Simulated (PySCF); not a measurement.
**B3LYP/6-311+G(d,p) run of SO3 (sulfur trioxide)**

Aim: the energy change on altering one bond length of SO3 (sulfur trioxide) at B3LYP/6-311+G**, from 2 runs. 

Program for the calculation: PySCF 2.14.0.

6 further runs of the same task are left out: 3 that didn't finish, 3 set aside as unsound or not needed.

**What is known from experiment.**

Sulfur trioxide, SO₃, free molecule

The free SO₃ molecule is planar with D₃h symmetry, its three equivalent S–O bonds having strong multiple-bond character and a length of 1.4198 Å from infrared spectroscopy, a compiled value [8]. Removing one oxygen atom to leave SO₂ takes 342.7 kJ/mol in a reference compilation [7]. A static well depth exceeds the zero-kelvin dissociation energy by roughly 14 kJ/mol, the zero-point energy lost when the bond breaks.

For formation of the gas from the elements, reference works give enthalpies of −94.6 kcal/mol at 298.16 K [1], −94.39 kcal/mol at 298.15 K [2] and −395.4 kJ/mol [3]; these agree to within about 1 kJ/mol. The compiled standard molar entropy of the gas is 256.65 J/(mol K) at 298.15 K [4].

The electrons are firmly held, with a compiled first ionisation energy of 12.82 eV [6]. The oxygen atoms are only weakly basic: the compiled proton affinity is 588.3 kJ/mol [5], well below that of water.

The asymmetric stretch ν₃ is represented by an infrared band at 1396 cm⁻¹, assigned to SO₃ in an SO₂-containing mixed ice irradiated with soft X-rays at 50 K [9]. The same table also lists the band for unirradiated ice at 90 K [9], which makes its assignment to an irradiation product uncertain. It belongs in any case to a molecule in ice, and is a poor reference for the free molecule.

Sources

[1] a printed reference work, on thermodynamic properties and molecular dipole moments tables
[2] a printed reference work, on heats and free energies of formation of compounds
[3] a printed reference work, on standard thermodynamic properties of inorganic and organic substances
[4] a printed reference work, on thermochemical data of inorganic oxides and sulfates
[5] a printed reference work, on gas-phase proton affinities of small molecules
[6] a printed reference work, on ionisation energies of gas-phase atoms and small molecules
[7] a printed reference work, on melting points, boiling points and bond dissociation energies
[8] a printed reference work, on gas-phase molecular structures of inorganic molecules
[9] "The effect of broadband soft X-rays in SO2-containing ices: Implication on the photochemistry of ices towards young stellar objects" (2015, arXiv:1509.00237)

This is context; the session makes no direct comparison.

### Step 1. The molecule

SO3: 4 atoms, total charge 0, spin state singlet. SMILES: `O=S(=O)=O`. Geometry: relaxed at GFN2-xTB.

Bond lengths: O1–S2 1.418 Å, S2–O3 1.418 Å, S2–O4 1.418 Å. Angles: O1–S2–O3 120.0°, O1–S2–O4 120.0°, O3–S2–O4 120.0°.

### Step 2. The energy at B3LYP/6-311+G(d,p)

job.py reads:

```python
from pyscf import gto, dft

mol = gto.M(
    atom='O -1.120230 -0.683760 0.536200; S 0.000050 -0.000150 -0.000380; O 1.307630 -0.327510 0.440320; O -0.187450 1.011420 -0.976150',
    max_memory=1860,
    verbose=3,
    basis='6-311+g**',
    charge=0,
)

ks = dft.RKS(mol, xc='b3lyp')
ks.conv_tol = 1e-10
ks.grids.level = 5
ks.kernel()
if not ks.converged:
    ks = ks.newton().run(ks.mo_coeff, ks.mo_occ)

e_final = ks.e_tot
print(f'total energy: {e_final:.8f} hartree')
```

On the command line:

```sh
$ OMP_NUM_THREADS=1 python job.py
```

The log of the run:

```text
converged SCF energy = -623.853507234531
total energy: -623.85350723 hartree
```

Wall time 12 s (1 thread of Arm Neoverse V2, shared host); peak memory 0.48 GiB.

### Step 3. The distorted shape, same level

calc.py reads:

```python
from pyscf import gto, dft

system = gto.M(
    atom=[
    ('O', (-2.464529, -1.504070, 1.180078)),
    ('S', (0.000050, -0.000150, -0.000380)),
    ('O', (1.307630, -0.327510, 0.440320)),
    ('O', (-0.187450, 1.011420, -0.976150)),
],
    max_memory=1860,
    charge=0,
    verbose=3,
    basis='6-311+g**',
)

calc0 = dft.RKS(system)
calc0.xc = 'b3lyp'
calc0.conv_tol = 1e-10
calc0.grids.level = 5
calc0.kernel()
if not calc0.converged:
    calc0 = calc0.newton().run(calc0.mo_coeff, calc0.mo_occ)

e_final = calc0.e_tot
print(f'total energy: {e_final:.8f} hartree')
```

On the command line:

```sh
$ OMP_NUM_THREADS=1 python calc.py
```

The log of the run:

```text
converged SCF energy = -623.659156597005
total energy: -623.65915660 hartree
```

It took 17 s on 1 thread of Arm Neoverse V2, shared host; peak memory 0.48 GiB.

### Step 4. Results

Level: B3LYP/6-311+G**.

| quantity | value |
| --- | --- |
| first shape: total energy | -623.85351 Eh |
| first shape: dipole moment | 0.00 D |
| first shape: HOMO energy | -9.83 eV |
| first shape: LUMO energy | -2.99 eV |
| first shape: HOMO–LUMO gap | 6.84 eV |
| distorted shape: total energy | -623.65916 Eh |
| distorted shape: dipole moment | 0.16 D |
| distorted shape: HOMO energy | -9.73 eV |
| distorted shape: LUMO energy | -7.59 eV |
| distorted shape: HOMO–LUMO gap | 2.14 eV |
| energy change with the O1–S2 bond stretched from 1.418 to 3.119 Å | 5.289 eV |

One bond (distorted shape) is far stretched, which a spin-restricted single reference describes badly; a broken-symmetry solution may lie lower. With the O1–S2 bond stretched from 1.418 to 3.119 Å the energy rises by 5.29 eV (510 kJ/mol). The first shape isn't relaxed at this level, so the change isn't measured from a minimum. A restricted reference can't describe the breaking bond well at this length. Mulliken charges (first shape) run from -0.17 on O1 to +0.52 on S2; in a basis this large or diffuse they mean little. Mulliken charges (distorted shape) run from -0.22 on O3 to +0.56 on S2; in a basis this large or diffuse they mean little.
